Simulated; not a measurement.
# ScB2: vibrational, elastic and dielectric response, part 3 of 3

The task, for ScB2: relax the cell, relax to small forces and stress, get the zone-centre modes and compute the elastic constants.

DFT LDA, scalar-relativistic, plane waves, PAW. The steps go on from the part before.

## 7. Strained cells: the elastic tensor

input.yaml reads:

```yaml
crystal:
  lattice:
    - [3.0988773246, 0.0, 0.0]
    - [-1.5494386623, 2.6837064863, 0.0]
    - [0.0, 0.0, 3.4581953832]
  atoms:
    - { symbol: Sc, position: [0.0, 0.0, 0.0] }
    - { symbol: B, position: [0.3333333333, 0.6666666667, 0.5] }
    - { symbol: B, position: [0.6666666667, 0.3333333333, 0.5] }
basis:
  ecutwfc: 420
kpoints:
  mp_grid: { grid: [15, 15, 12] }
hamiltonian:
  xc: lda
scf:
  occupations: { method: fermi_dirac, width: 0.15 }
output:
  forces: true
  stress: true
  eigenvalues: true
elastic:
  mode: relaxed_ion
  amplitude: 0.005
  stencil: two_point
```

Launch:

```
$ dft run input.yaml --threads 1 --pin off --max-ram 2560MiB --backend cpu --events-out ev --progress --plain --runs-dir out
```

The log of the run:

```text
Warning: RAYON_NUM_THREADS=1 ignored (pool sized by the plan → 1); use --threads N
band count auto-derived: 14 (N_el = 17.0; filled up to band 9; 13 by the electrons, moments and atoms)
[... 7 set-up lines as earlier in the session ...]
Crystal: 3 atoms, lattice volume = 28.760 Å³
Basis set: ecut = 420 eV, 563 PW (Γ)
Bands: 14, of which v1, the nominal top of the filled ones, is band 9 counted from 1 (8 counted from 0)
[... 2 set-up lines as earlier in the session ...]
k-points: 189 of 2700
[... 10 set-up lines as earlier in the session ...]
SCF iter   1: F=—  HF=-2391.352826 eV  |F-HF|=—  |Δ(HF+E_count)|=         —  Δρ=4.63e-3  dr2=2.58e-3  ethr=1.77e-3  ⟨swp⟩=4.4  Hψ=12701  notcnv=0
preconditioner: auto → none  [metal: Δε(μ)=0.038 eV  Ē_g=18.005 eV  σ=0.150 eV  W_gap=0.06  n_scr=8 (ndim 8)  ℏωp=26.8 eV  f_vac=0.000  D(μ)=0.90/eV (n_scr^D=8)  sad-step TF]
SCF iter   2: F=—  HF=-2391.352066 eV  |F-HF|=—  |Δ(HF+E_count)|=   7.60e-4  Δρ=2.60e-3  dr2=9.10e-4  ethr=1.52e-5  ⟨swp⟩=1.3  Hψ=4401  notcnv=0
SCF iter   3: F=—  HF=-2391.351927 eV  |F-HF|=—  |Δ(HF+E_count)|=   1.39e-4  Δρ=2.86e-4  dr2=2.15e-5  ethr=5.35e-6  ⟨swp⟩=1.0  Hψ=2622  notcnv=0
SCF iter   4: F=—  HF=-2391.351923 eV  |F-HF|=—  |Δ(HF+E_count)|=   3.34e-6  Δρ=5.95e-5  dr2=1.15e-6  ethr=1.27e-7  ⟨swp⟩=2.9  Hψ=4300  notcnv=0
SCF iter   5: F=—  HF=-2391.351923 eV  |F-HF|=—  |Δ(HF+E_count)|=   7.37e-7  Δρ=9.14e-6  dr2=1.62e-8  ethr=6.78e-9  ⟨swp⟩=2.1  Hψ=4138  notcnv=0
SCF iter   6: F=—  HF=-2391.351923 eV  |F-HF|=—  |Δ(HF+E_count)|=  5.03e-10  Δρ=6.18e-7  dr2=5.85e-11  ethr=9.54e-11  ⟨swp⟩=2.2  Hψ=3503  notcnv=0
SCF iter   7: F=—  HF=-2391.351923 eV  |F-HF|=—  |Δ(HF+E_count)|=  1.41e-11  Δρ=6.64e-8  dr2=7.09e-13  ethr=3.44e-13 (applied; sched 1.00e-12)  ⟨swp⟩=2.7  Hψ=4362  notcnv=0
SCF iter   8: F=-2391.351923 eV  HF=-2391.351923 eV  |F-HF|=4.55e-13  |Δ(HF+E_count)|=    0.00e0  Δρ=6.32e-9  dr2=4.12e-15  ethr=1.00e-12  ⟨swp⟩=4.3  Hψ=8294  notcnv=0
SCF 1 converged in 8 iterations: F = -2391.351923 eV  dr2 = 4.12e-15
Crystal: 3 atoms, lattice volume = 28.616 Å³
Symmetry: 8 space group operations
k-points: 448 of 2700
[... 2 set-up lines as earlier in the session ...]
iter 1 solved again at ethr=6.19e-5 eV; its pass at ethr=3.10e-3 eV (dr2=1.05e-2 eV) is discarded
SCF iter   1: F=—  HF=-2391.354640 eV  |F-HF|=—  |Δ(HF+E_count)|=         —  Δρ=7.30e-3  dr2=1.03e-2  ethr=6.19e-5  ⟨swp⟩=1.0  Hψ=39935  notcnv=0
preconditioner: auto → none  [metal: Δε(μ)=0.005 eV  Ē_g=18.041 eV  σ=0.150 eV  W_gap=0.01  n_scr=8 (ndim 8)  ℏωp=26.9 eV  f_vac=0.000  D(μ)=0.89/eV (n_scr^D=8)]
SCF iter   2: F=—  HF=-2391.351116 eV  |F-HF|=—  |Δ(HF+E_count)|=   3.52e-3  Δρ=2.43e-3  dr2=1.24e-3  ethr=6.08e-5  ⟨swp⟩=2.4  Hψ=10021  notcnv=0
SCF iter   3: F=—  HF=-2391.350716 eV  |F-HF|=—  |Δ(HF+E_count)|=   4.00e-4  Δρ=2.01e-4  dr2=7.53e-6  ethr=7.28e-6  ⟨swp⟩=2.6  Hψ=10154  notcnv=0
SCF iter   4: F=—  HF=-2391.350715 eV  |F-HF|=—  |Δ(HF+E_count)|=   1.60e-6  Δρ=2.68e-5  dr2=8.44e-8  ethr=4.43e-8  ⟨swp⟩=2.1  Hψ=8274  notcnv=0
SCF iter   5: F=—  HF=-2391.350714 eV  |F-HF|=—  |Δ(HF+E_count)|=   3.23e-7  Δρ=2.56e-6  dr2=9.27e-10  ethr=4.97e-10  ⟨swp⟩=2.0  Hψ=9987  notcnv=0
SCF iter   6: F=—  HF=-2391.350714 eV  |F-HF|=—  |Δ(HF+E_count)|=   1.02e-9  Δρ=3.78e-7  dr2=2.65e-11  ethr=5.46e-12  ⟨swp⟩=2.6  Hψ=10070  notcnv=0
SCF iter   7: F=—  HF=-2391.350714 eV  |F-HF|=—  |Δ(HF+E_count)|=  8.64e-12  Δρ=4.73e-8  dr2=7.45e-13  ethr=1.56e-13 (applied; sched 1.00e-12)  ⟨swp⟩=2.0  Hψ=8207  notcnv=0
SCF iter   8: F=-2391.350714 eV  HF=-2391.350714 eV  |F-HF|=4.55e-13  |Δ(HF+E_count)|=    0.00e0  Δρ=6.50e-9  dr2=6.02e-15  ethr=1.00e-12  ⟨swp⟩=4.0  Hψ=17846  notcnv=0
SCF 2 converged in 8 iterations: F = -2391.350714 eV  dr2 = 6.02e-15
relax step   1: F+E_penalty+E_count = -2391.35071436 eV  Δ(F+E_penalty+E_count) = +0.000e0 eV  max|allowed force component| = 5.459e-4 eV/Å  Δτ_max = 0.0000 Å  (8 SCF iters, accepted)
[... 1 set-up line as earlier in the session ...]
iter 1 solved again at ethr=6.94e-12 eV; its pass at ethr=3.10e-3 eV (dr2=1.18e-9 eV) is discarded
SCF iter   1: F=—  HF=-2391.350714 eV  |F-HF|=—  |Δ(HF+E_count)|=         —  Δρ=2.02e-6  dr2=1.24e-9  ethr=6.94e-12  ⟨swp⟩=1.9  Hψ=33116  notcnv=0
preconditioner: auto → none  [metal: Δε(μ)=0.012 eV  Ē_g=18.028 eV  σ=0.150 eV  W_gap=0.02  n_scr=8 (ndim 8)  ℏωp=26.9 eV  f_vac=0.000  D(μ)=0.90/eV (n_scr^D=8)]
SCF iter   2: F=—  HF=-2391.350714 eV  |F-HF|=—  |Δ(HF+E_count)|=  5.14e-10  Δρ=5.73e-7  dr2=6.91e-11  ethr=6.94e-12  ⟨swp⟩=2.0  Hψ=7657  notcnv=0
SCF iter   3: F=—  HF=-2391.350714 eV  |F-HF|=—  |Δ(HF+E_count)|=  2.55e-11  Δρ=1.02e-7  dr2=1.00e-12  ethr=4.07e-13 (applied; sched 1.00e-12)  ⟨swp⟩=2.0  Hψ=7886  notcnv=0
iter 4 did not close the SCF: its close was put off for the readings that it lacked (scf_convergence_deferred on its scf_iter line)
SCF iter   4: F=-2391.350714 eV  HF=-2391.350714 eV  |F-HF|=0.00e0  |Δ(HF+E_count)|=    0.00e0  Δρ=7.53e-9  dr2=3.51e-15  ethr=5.90e-15 (applied; sched 1.00e-12)  ⟨swp⟩=1.1  Hψ=6255  notcnv=0  defer=3
iter 5 did not close the SCF: its close was put off for the readings that it lacked (scf_convergence_deferred on its scf_iter line)
SCF iter   5: F=-2391.350714 eV  HF=-2391.350714 eV  |F-HF|=4.55e-13  |Δ(HF+E_count)|=  9.09e-13  Δρ=5.88e-10  dr2=3.34e-17  ethr=5.88e-16 (applied; sched 1.00e-12)  ⟨swp⟩=1.0  Hψ=6226  notcnv=0  defer=3
iter 6 did not close the SCF: its close was put off for the readings that it lacked (scf_convergence_deferred on its scf_iter line)
SCF iter   6: F=-2391.350714 eV  HF=-2391.350714 eV  |F-HF|=4.55e-13  |Δ(HF+E_count)|=  9.09e-13  Δρ=7.46e-11  dr2=1.26e-18  ethr=5.88e-16 (applied; sched 1.00e-12)  ⟨swp⟩=1.0  Hψ=6214  notcnv=0  defer=3
iter 7 did not close the SCF: its close was put off for the readings that it lacked (scf_convergence_deferred on its scf_iter line)
SCF iter   7: F=-2391.350714 eV  HF=-2391.350714 eV  |F-HF|=1.36e-12  |Δ(HF+E_count)|=    0.00e0  Δρ=3.46e-12  dr2=1.94e-21  ethr=5.88e-16 (applied; sched 1.00e-12)  ⟨swp⟩=1.0  Hψ=6214  notcnv=0  defer=3
SCF iter   8: F=-2391.350714 eV  HF=-2391.350714 eV  |F-HF|=0.00e0  |Δ(HF+E_count)|=  4.55e-13  Δρ=1.58e-12  dr2=5.16e-22  ethr=1.00e-12  ⟨swp⟩=1.0  Hψ=14278  notcnv=0
SCF 3 converged in 8 iterations: F = -2391.350714 eV  dr2 = 5.16e-22
relax step   2: F+E_penalty+E_count = -2391.35071437 eV  Δ(F+E_penalty+E_count) = -7.299e-9 eV  max|allowed force component| = 3.418e-4 eV/Å  Δτ_max = 0.0000 Å  (8 SCF iters, accepted)
SCF iter   1: F=—  HF=-2391.350714 eV  |F-HF|=—  |Δ(HF+E_count)|=         —  Δρ=3.38e-6  dr2=3.47e-9  ethr=2.04e-10  ⟨swp⟩=4.9  Hψ=30474  notcnv=0
SCF iter   2: F=—  HF=-2391.350714 eV  |F-HF|=—  |Δ(HF+E_count)|=   1.44e-9  Δρ=9.64e-7  dr2=1.96e-10  ethr=2.04e-11  ⟨swp⟩=1.7  Hψ=10548  notcnv=0
SCF iter   3: F=—  HF=-2391.350714 eV  |F-HF|=—  |Δ(HF+E_count)|=  7.28e-11  Δρ=1.68e-7  dr2=2.70e-12  ethr=1.15e-12  ⟨swp⟩=2.0  Hψ=7821  notcnv=0
iter 4 did not close the SCF: its close was put off for the readings that it lacked (scf_convergence_deferred on its scf_iter line)
SCF iter   4: F=-2391.350714 eV  HF=-2391.350714 eV  |F-HF|=0.00e0  |Δ(HF+E_count)|=  4.55e-13  Δρ=1.42e-8  dr2=1.23e-14  ethr=1.59e-14 (applied; sched 1.00e-12)  ⟨swp⟩=1.1  Hψ=6284  notcnv=0  defer=3
iter 5 did not close the SCF: its close was put off for the readings that it lacked (scf_convergence_deferred on its scf_iter line)
SCF iter   5: F=-2391.350714 eV  HF=-2391.350714 eV  |F-HF|=4.55e-13  |Δ(HF+E_count)|=  4.55e-13  Δρ=1.01e-9  dr2=9.68e-17  ethr=5.88e-16 (applied; sched 1.00e-12)  ⟨swp⟩=1.0  Hψ=6233  notcnv=0  defer=3
iter 6 did not close the SCF: its close was put off for the readings that it lacked (scf_convergence_deferred on its scf_iter line)
SCF iter   6: F=-2391.350714 eV  HF=-2391.350714 eV  |F-HF|=0.00e0  |Δ(HF+E_count)|=    0.00e0  Δρ=1.18e-10  dr2=3.04e-18  ethr=5.88e-16 (applied; sched 1.00e-12)  ⟨swp⟩=1.0  Hψ=6214  notcnv=0  defer=3
iter 7 did not close the SCF: its close was put off for the readings that it lacked (scf_convergence_deferred on its scf_iter line)
SCF iter   7: F=-2391.350714 eV  HF=-2391.350714 eV  |F-HF|=4.55e-13  |Δ(HF+E_count)|=  9.09e-13  Δρ=8.01e-12  dr2=1.72e-20  ethr=5.88e-16 (applied; sched 1.00e-12)  ⟨swp⟩=1.0  Hψ=6214  notcnv=0  defer=3
SCF iter   8: F=-2391.350714 eV  HF=-2391.350714 eV  |F-HF|=4.55e-13  |Δ(HF+E_count)|=    0.00e0  Δρ=3.18e-12  dr2=1.37e-21  ethr=1.00e-12  ⟨swp⟩=1.0  Hψ=14278  notcnv=0
SCF 4 converged in 8 iterations: F = -2391.350714 eV  dr2 = 1.37e-21
relax step   3: F+E_penalty+E_count = -2391.35071437 eV  Δ(F+E_penalty+E_count) = -4.707e-9 eV  max|allowed force component| = 1.360e-7 eV/Å  Δτ_max = 0.0000 Å  (8 SCF iters, accepted)
[... from here on, the SCF cycles and remarks between the steps are left out ...]
relax step   1: F+E_penalty+E_count = -2391.35072798 eV  Δ(F+E_penalty+E_count) = +0.000e0 eV  max|allowed force component| = 2.509e-3 eV/Å  Δτ_max = 0.0000 Å  (8 SCF iters, accepted)
relax step   2: F+E_penalty+E_count = -2391.35072814 eV  Δ(F+E_penalty+E_count) = -1.573e-7 eV  max|allowed force component| = 1.552e-3 eV/Å  Δτ_max = 0.0000 Å  (8 SCF iters, accepted)
relax step   3: F+E_penalty+E_count = -2391.35072824 eV  Δ(F+E_penalty+E_count) = -9.738e-8 eV  max|allowed force component| = 6.210e-7 eV/Å  Δτ_max = 0.0001 Å  (9 SCF iters, accepted)
relax step   1: F+E_penalty+E_count = -2391.35147081 eV  Δ(F+E_penalty+E_count) = +0.000e0 eV  max|allowed force component| = 2.107e-4 eV/Å  Δτ_max = 0.0000 Å  (7 SCF iters, accepted)
relax step   2: F+E_penalty+E_count = -2391.35147081 eV  Δ(F+E_penalty+E_count) = -1.098e-9 eV  max|allowed force component| = 1.310e-4 eV/Å  Δτ_max = 0.0000 Å  (8 SCF iters, accepted)
relax step   3: F+E_penalty+E_count = -2391.35147081 eV  Δ(F+E_penalty+E_count) = -6.935e-10 eV  max|allowed force component| = 1.979e-7 eV/Å  Δτ_max = 0.0000 Å  (8 SCF iters, accepted)
relax step   1: F+E_penalty+E_count = -2391.35147081 eV  Δ(F+E_penalty+E_count) = +0.000e0 eV  max|allowed force component| = 2.107e-4 eV/Å  Δτ_max = 0.0000 Å  (7 SCF iters, accepted)
relax step   2: F+E_penalty+E_count = -2391.35147081 eV  Δ(F+E_penalty+E_count) = -1.100e-9 eV  max|allowed force component| = 1.310e-4 eV/Å  Δτ_max = 0.0000 Å  (8 SCF iters, accepted)
SCF iter   1: F=—  HF=-2391.351471 eV  |F-HF|=—  |Δ(HF+E_count)|=         —  Δρ=1.28e-6  dr2=5.00e-10  ethr=2.98e-11  ⟨swp⟩=4.9  Hψ=50163  notcnv=0
SCF iter   2: F=—  HF=-2391.351471 eV  |F-HF|=—  |Δ(HF+E_count)|=  2.07e-10  Δρ=3.66e-7  dr2=2.84e-11  ethr=2.94e-12  ⟨swp⟩=1.8  Hψ=17269  notcnv=0
SCF iter   3: F=—  HF=-2391.351471 eV  |F-HF|=—  |Δ(HF+E_count)|=  1.14e-11  Δρ=6.39e-8  dr2=3.90e-13  ethr=1.67e-13 (applied; sched 1.00e-12)  ⟨swp⟩=2.0  Hψ=12745  notcnv=0
iter 4 did not close the SCF: its close was put off for the readings that it lacked (scf_convergence_deferred on its scf_iter line)
SCF iter   4: F=-2391.351471 eV  HF=-2391.351471 eV  |F-HF|=9.09e-13  |Δ(HF+E_count)|=  4.55e-13  Δρ=5.33e-9  dr2=1.72e-15  ethr=2.29e-15 (applied; sched 1.00e-12)  ⟨swp⟩=1.1  Hψ=10223  notcnv=0  defer=4
iter 5 did not close the SCF: its close was put off for the readings that it lacked (scf_convergence_deferred on its scf_iter line)
SCF iter   5: F=-2391.351471 eV  HF=-2391.351471 eV  |F-HF|=0.00e0  |Δ(HF+E_count)|=  4.55e-13  Δρ=3.95e-10  dr2=1.49e-17  ethr=5.88e-16 (applied; sched 1.00e-12)  ⟨swp⟩=1.0  Hψ=10123  notcnv=0  defer=5
iter 6 did not close the SCF: its close was put off for the readings that it lacked (scf_convergence_deferred on its scf_iter line)
SCF iter   6: F=-2391.351471 eV  HF=-2391.351471 eV  |F-HF|=4.55e-13  |Δ(HF+E_count)|=  4.55e-13  Δρ=4.74e-11  dr2=5.33e-19  ethr=5.88e-16 (applied; sched 1.00e-12)  ⟨swp⟩=1.0  Hψ=10123  notcnv=0  defer=5
iter 7 did not close the SCF: its close was put off for the readings that it lacked (scf_convergence_deferred on its scf_iter line)
SCF iter   7: F=-2391.351471 eV  HF=-2391.351471 eV  |F-HF|=9.09e-13  |Δ(HF+E_count)|=  9.09e-13  Δρ=5.79e-12  dr2=1.01e-20  ethr=5.88e-16 (applied; sched 1.00e-12)  ⟨swp⟩=1.0  Hψ=10123  notcnv=0  defer=5
SCF iter   8: F=-2391.351471 eV  HF=-2391.351471 eV  |F-HF|=0.00e0  |Δ(HF+E_count)|=  4.55e-13  Δρ=1.56e-12  dr2=2.07e-22  ethr=1.00e-12  ⟨swp⟩=1.0  Hψ=23227  notcnv=0
SCF 18 converged in 8 iterations: F = -2391.351471 eV  dr2 = 2.07e-22
relax step   3: F+E_penalty+E_count = -2391.35147081 eV  Δ(F+E_penalty+E_count) = -6.926e-10 eV  max|allowed force component| = 1.969e-7 eV/Å  Δτ_max = 0.0000 Å  (8 SCF iters, accepted)
iter 1 solved again at ethr=1.00e-12 eV; its pass at ethr=3.10e-3 eV (dr2=1.04e-16 eV) is discarded
SCF iter   1: F=—  HF=-2391.351471 eV  |F-HF|=—  |Δ(HF+E_count)|=         —  Δρ=2.56e-11  dr2=1.42e-19  ethr=1.00e-12  ⟨swp⟩=1.1  Hψ=53045  notcnv=0
iter 2 did not close the SCF: its close was put off for the readings that it lacked (scf_convergence_deferred on its scf_iter line)
SCF iter   2: F=-2391.351471 eV  HF=-2391.351471 eV  |F-HF|=0.00e0  |Δ(HF+E_count)|=  9.09e-13  Δρ=1.61e-11  dr2=6.95e-20  ethr=5.88e-16 (applied; sched 1.00e-12)  ⟨swp⟩=2.1  Hψ=15287  notcnv=0
iter 3 did not close the SCF: its close was put off for the readings that it lacked (scf_convergence_deferred on its scf_iter line)
SCF iter   3: F=-2391.351471 eV  HF=-2391.351471 eV  |F-HF|=4.55e-13  |Δ(HF+E_count)|=  4.55e-13  Δρ=9.49e-12  dr2=2.18e-20  ethr=5.88e-16 (applied; sched 1.00e-12)  ⟨swp⟩=1.0  Hψ=10192  notcnv=0
iter 4 did not close the SCF: its close was put off for the readings that it lacked (scf_convergence_deferred on its scf_iter line)
SCF iter   4: F=-2391.351471 eV  HF=-2391.351471 eV  |F-HF|=0.00e0  |Δ(HF+E_count)|=    0.00e0  Δρ=5.99e-12  dr2=8.16e-21  ethr=5.88e-16 (applied; sched 1.00e-12)  ⟨swp⟩=1.0  Hψ=10192  notcnv=0
iter 5 did not close the SCF: its close was put off for the readings that it lacked (scf_convergence_deferred on its scf_iter line)
SCF iter   5: F=-2391.351471 eV  HF=-2391.351471 eV  |F-HF|=0.00e0  |Δ(HF+E_count)|=    0.00e0  Δρ=4.22e-12  dr2=3.95e-21  ethr=5.88e-16 (applied; sched 1.00e-12)  ⟨swp⟩=1.0  Hψ=10192  notcnv=0
SCF iter   6: F=-2391.351471 eV  HF=-2391.351471 eV  |F-HF|=9.09e-13  |Δ(HF+E_count)|=  4.55e-13  Δρ=2.38e-12  dr2=1.24e-21  ethr=1.00e-12  ⟨swp⟩=1.0  Hψ=23296  notcnv=0
SCF 19 converged in 6 iterations: F = -2391.351471 eV  dr2 = 1.24e-21
SCF converged after 8 iterations
Free energy (F): -2391.351923 eV
Harris-Foulkes:  -2391.351923 eV  (|F-HF|=4.55e-13)
Internal energy: -2391.286219 eV  (E = F + TS)
E sigma→0 (E₀):  -2391.319071 eV
Entropy (-TS):   -0.065703 eV (-21.901 meV/atom)
Fermi energy:    12.429544 eV
--- Per-component energies (eV) ---
  E_band       = -81.569799
  E_kinetic    = 365.414543
  E_local      = -718.626912  (includes V_loc(G=0)·N_el)
  E_nonlocal   = 108.964114
  E_hartree    = 247.678099
  E_xc         = -170.615250
  E_vxc        = -209.303399  (∫ρ·V_xc dr)
  E_paw        = -1055.177132  (= ΣΔE_a)
  E_vpaw       = -123.374342  (= ΣTr[D̂ρ^β])
  E_aug_tail   = -0.000000  (compensation charges beyond the density's cutoff)
  E_ewald      = -1169.320272
  E_core_change = 0.396591  (= ΣΔE_core)
  E_smearing   = -0.065703  (= −TS)
  E_closure    = 0.000000  (closes the sum)
  Σ components = -2391.351923   (vs F -2391.351923, Δ=0.00e0)
--- Forces (eV/Å), atoms counted from 1 ---
  atom   1  Sc    -0.00000000     0.00000000     0.00000000
  atom   2  B      0.00000000    -0.00000000     0.00000000
  atom   3  B      0.00000000     0.00000000     0.00000000
  max |Σ_I F_I| component: 1.48e-16 eV/Å
--- Stress (GPa, compression-positive) ---
       -0.005318       0.000000       0.000000
       -0.000000      -0.005318       0.000000
        0.000000       0.000000       0.000270
  P = ⅓ Tr σ = -0.0035 GPa (-0.035 kbar)
--- Band table (eV; the first three rows and the last of 189) ---
  k-point 0: bands = ["-35.1381", "-14.1709", "-13.8065", "-13.8065", "0.8021", "10.9489", "11.4977", "11.4977", "11.9608", "16.6961", "16.6961", "17.5002", "17.5002", "19.2042"]
  k-point 1: bands = ["-35.1371", "-14.1871", "-13.8055", "-13.8055", "0.8871", "10.2984", "11.5581", "11.5581", "12.5698", "16.3933", "16.3933", "17.3509", "17.3509", "19.6191"]
  k-point 2: bands = ["-35.1344", "-14.2310", "-13.8025", "-13.8025", "1.1317", "9.3118", "11.7360", "11.7360", "13.4450", "15.8127", "15.8127", "16.9402", "16.9402", "19.8345"]
  k-point 188: bands = ["-35.0250", "-14.2260", "-14.1968", "-14.1968", "5.3604", "5.3604", "8.2212", "10.9386", "10.9386", "17.1574", "18.6483", "18.6483", "19.0175", "19.0175"]
--- Elastic constants: 3 strain directions × 2 members + reference (group order 24) ---
  dense FFT box of the reference and of every strained cell: 24×24×24
  strains applied: 11, 33, 23; error gains: componentwise 1.00 (the most a stress slope's error grows in a printed constant), spectral 1.41 (1 for all six strains in a standard setting)
  C = ∂σ_k/∂η_j (tension-positive GPa; Voigt order 11 22 33 23 13 12):
       535.183     55.066     81.844      0.000      0.000      0.000
        55.066    535.183     81.844      0.000      0.000     -0.000
        81.897     81.897    400.452      0.000      0.000     -0.000
         0.000      0.000      0.000    204.342      0.000      0.000
         0.000      0.000      0.000      0.000    204.342      0.000
        -0.000     -0.000      0.000      0.000      0.000    240.059
  reference stress σ⁰ (GPa):      0.005      0.005     -0.000     -0.000     -0.000      0.000
  C* (energy form; C + prestress term) asymmetry max|C*_kj − C*_jk| = 4.789e-2 GPa — a small one proves nothing (zero by symmetry where the batch's group is 432, −43m or m−3m); a large one is finite-difference/SCF noise where every solve meets its electron count
  moduli (Voigt/Reuss/Hill, GPa): K = 212.05/209.61/210.83   G = 213.22/209.86/211.54   E = 475.56   ν = 0.124
  mechanically stable: yes (min eigenvalue of sym C = 204.34 GPa)
  the stresses are not corrected for the forces that the relaxations left standing (`elastic.f_tol`)
  strain η (Voigt 11):  stress-route row diagonal C_11 = 535.18 GPa, energy-path curvature d²(F+E_count+ΔE)/dδ²/Ω₀ = 535.15 GPa
         δ    σ_11 (GPa)             F (eV)   n_scf  n_hpsi   n_pw
    -5.000e-3      -2.7063       -2391.3507144       6   80877    576   relax 3 steps, max|allowed force component| 1.36e-7 eV/Å
     5.000e-3       2.6455       -2391.3507282       6   80797    584   relax 3 steps, max|allowed force component| 6.21e-7 eV/Å
  strain η (Voigt 33):  stress-route row diagonal C_33 = 400.45 GPa, energy-path curvature d²(F+E_count+ΔE)/dδ²/Ω₀ = 400.46 GPa
         δ    σ_33 (GPa)             F (eV)   n_scf  n_hpsi   n_pw
    -5.000e-3      -2.0271       -2391.3510152       7   43531    573   relax 0 steps, max|allowed force component| 2.16e-16 eV/Å
     5.000e-3       1.9775       -2391.3510406       5   36651    586   relax 0 steps, max|allowed force component| 8.64e-17 eV/Å
  strain η (Voigt 23):  stress-route row diagonal C_44 = 204.34 GPa, energy-path curvature d²(F+E_count+ΔE)/dδ²/Ω₀ = 204.35 GPa
         δ    σ_23 (GPa)             F (eV)   n_scf  n_hpsi   n_pw
    -5.000e-3      -1.0217       -2391.3514708       6  131406    581   relax 3 steps, max|allowed force component| 1.98e-7 eV/Å
     5.000e-3       1.0217       -2391.3514708       6  131300    581   relax 3 steps, max|allowed force component| 1.97e-7 eV/Å
```

It took 1.9 min on 1 thread of Intel Xeon 6975P-C (Granite Rapids), shared host; peak memory 0.62 GiB.

Derived from the tensor and the density, 3.844 g/cm³, with v_l = √((B+4G/3)/ρ), v_t = √(G/ρ), v_m = [(2/v_t³+1/v_l³)/3]^(−1/3) and Θ = (ħ/k_B)·v_m·(6π²n/V)^(1/3):

| quantity | value |
| --- | --- |
| bulk modulus B | 210.8 GPa |
| shear modulus G | 211.5 GPa |
| B/G | 1.00 |
| universal anisotropy index | 0.09 |
| sound speeds v_l, v_t | 11324, 7418 m/s |
| Debye temperature Θ | 1139 K |

Young's modulus by Cartesian direction:

| direction | E (GPa) |
| --- | --- |
| (1, 0, 0) | 516 |
| (0, 1, 0) | 516 |
| (0, 0, 1) | 378 |
| (1, 1, 0) | 516 |
| (1, 0, 1) | 457 |
| (0, 1, 1) | 457 |
| (1, 1, 1) | 481 |

## 8. Summary of results

The summary covers parts 1 to 3. Changes of volume or cell count from the first structure of part 1.

| quantity | value |
| --- | --- |
| relaxed cell | a = 3.099 Å, b = 3.099 Å, c = 3.458 Å, α = 90.00°, β = 90.00°, γ = 120.00° |
| space group (0.01 Å) | P6/mmm (No. 191) |
| volume | 9.59 Å³/atom |
| formation energy (elements from runs with the same settings, not shown) | -0.92 eV/atom |
| optical modes at Γ | 432 to 789 cm⁻¹ |
| C11, C12, C44 (relaxed-ion) | 535, 55, 204 GPa |
| C33, C13, C66 (relaxed-ion) | 400, 82, 240 GPa |
| B, G, E (Hill) (relaxed-ion) | 211, 212, 476 GPa |
| Poisson ratio (relaxed-ion) | 0.12 |
| Debye temperature | 1139 K |

What this shows: The cell shrank by 4.9 % in volume on relaxing. LDA usually gives cells that are too small. Measured lattice constant a of ScB2: 3.146 Å (a printed reference work, data compilation). This calculation gives 3.099 Å (-1.5 %). A measured lattice constant c of ScB2 is 3.517 Å (a printed reference work, data compilation); the calculated 3.458 Å misses it by -1.7 %. That is the cell relaxed with LDA, without thermal expansion or zero-point motion. All optical modes at Γ are real, so no distortion that keeps the cell lowers the energy to second order; that says nothing of other wave vectors. The tensor is positive definite (least eigenvalue 204 GPa), so the crystal resists every homogeneous strain. By Pugh's rule of thumb B/G = 1.00 (under 1.75) points to a brittle solid; Young's modulus ranges from about 378 to 516 GPa with direction. In a metal such response values depend on mesh and smearing, which were not converged here.
